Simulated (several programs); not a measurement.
## Li₂S (Fm-3m) from semi-empirical methods to plane-wave DFT

Measured values to be reproduced:
- volume: 15.51 Å³ an atom (from the lattice constants; cubic lattice constant; a printed reference work on crystal structures of fluorite and antifluorite compounds)

A 3-atom cell of Li₂S started from a crystallographic database, relaxed with r2SCAN in the unnamed code, was computed with several methods. It is cubic, Fm-3m (No. 225); a = 5.691 Å in the conventional setting, 15.36 Å³ an atom. Li has 4 S at 2.46 Å; S has 8 Li at 2.46 Å. No spin polarisation and no zero-point or thermal motion.

```yaml
crystal:
  lattice:
    - [0.00000, 2.84529, 2.84529]
    - [2.84529, 0.00000, 2.84529]
    - [2.84529, 2.84529, 0.00000]
  atoms:
    - { symbol: Li, position: [0.25000, 0.25000, 0.25000] }
    - { symbol: Li, position: [0.75000, 0.75000, 0.75000] }
    - { symbol: S, position: [0.00000, 0.00000, 0.00000] }
```

Gaps and times are for a single point on this cell; volume and bulk modulus come from each method's own relaxation or energy curve at fixed shape. Times are rough, from shared hosts (AMD EPYC 9R45 96-Core Processor; Arm Neoverse V2; NVIDIA H100 80GB HBM3), and each method has its own mesh and cell size. A dagger marks a closed or tiny gap in a crystal that DFT finds insulating: a failure of the method or a wrong SCF state. A star marks a curve whose lowest point is an end point. PM6 (MOPAC), PM7 (MOPAC), GFN1-xTB (tblite), GFN2-xTB (tblite) treat a cluster of cells at its zone centre, which samples few k points: where these miss a band edge, the gap comes out too large for that reason alone. Gaps from k meshes are read at a limited set of points (mesh, symmetry points, PBE's band edges), so each method's own least gap may be somewhat smaller. xTB and the PM methods were fitted mostly to molecules, and can miss a solid's gap by electronvolts. Minimal bases can be far off for gaps. Times of the plane-wave ladder aren't listed, since it ran on unlike processors and cards. GLLB-SC's gap includes the derivative discontinuity. G0W0 is at finite bands, cutoff and mesh. d marks a direct gap, i an indirect one (no mark: not told apart), a dash a value that wasn't computed or didn't pass its checks.

```
                               method              kind  gap (eV)  own volume (Å³/atom)  bulk modulus (GPa)  atoms computed  processor time
                               PBEsol         semilocal         –                 15.06                   –               3               –
 light PBE (260 eV and a coarse mesh)  light plane-wave    3.39 i                     –                   –               3          0.28 s
                                  PBE         semilocal    3.39 i                 15.48                  41               3               –
                                  LDA         semilocal    3.17 i                 14.38                   –               3               –
                               r2SCAN         semilocal    3.87 i                 15.36                  42               3               –
               PBE/single zeta (GPAW)       small basis    3.57 d                     –                   –               3               –
                       GLLB-SC (GPAW)   model potential      6.02                     –                   –               3               –
                    GFN1-xTB (tblite)     tight binding     0.18†                 16.05                  41         cluster               –
                          PM6 (MOPAC)    semi-empirical      9.63                     –                   –         cluster               –
                          PM7 (MOPAC)    semi-empirical      6.80                     –                   –         cluster               –
                    GFN2-xTB (tblite)     tight binding     0.00†                17.11*                 30*         cluster               –
                       PBE/SZV (CP2K)       small basis    2.27 d                 15.87                  40               3               –
   G0W0@LDA (140 eV screening cutoff)         many-body      4.90                     –                   –               3               –
                      PBE/DZVP (CP2K)       small basis    3.78 i                 15.68                  41               3               –
                                 PBE0            hybrid    5.03 i                     –                   –               3               –
                                HSE06            hybrid    4.34 i                 15.21                   –               3               –
                             DDH-PBE0            hybrid    5.08 i                     –                   –               3               –
                              r2SCAN0            hybrid    5.31 i                     –                   –               3               –
                         Hartree-Fock    exact exchange   10.46 i                     –                   –               3               –
   G0W0@PBE (260 eV screening cutoff)         many-body      5.11                     –                   –               3               –
G0W0@r2SCAN (180 eV screening cutoff)         many-body      5.35                     –                   –               3               –
 G0W0@HSE06 (180 eV screening cutoff)         many-body      5.52                     –                   –               3               –
  G0W0@PBE0 (180 eV screening cutoff)         many-body      5.73                     –                   –               3               –
```

Against HSE06 (4.34 eV) and with closed or daggered gaps left aside, the nearest gap at the points sampled is that of r2SCAN (-0.47 eV) and the farthest that of Hartree-Fock (+6.12 eV). HSE06 is only a yardstick of convenience: for gaps this wide it usually falls short of measured ones, so a larger value can be the better one.

Volumes against r2SCAN's: PBEsol -1.9 %, PBE +0.8 %, LDA -6.4 %, GFN1-xTB (tblite) +4.5 %, PBE/SZV (CP2K) +3.4 %, PBE/DZVP (CP2K) +2.1 %, HSE06 -0.9 %.

Comparison with experiment:
- Volume, measured 15.51 Å³ an atom: PBEsol -2.9 %, PBE -0.2 %, LDA -7.3 %, r2SCAN -1.0 %, GFN1-xTB (tblite) +3.5 %, PBE/SZV (CP2K) +2.3 %, PBE/DZVP (CP2K) +1.1 %, HSE06 -2.0 %.
The calculations are for a static lattice; samples hold vibrations, temperature and, in optical gaps, excitons. A measured value is shown where most reports agree with it, and only for the quantities listed.
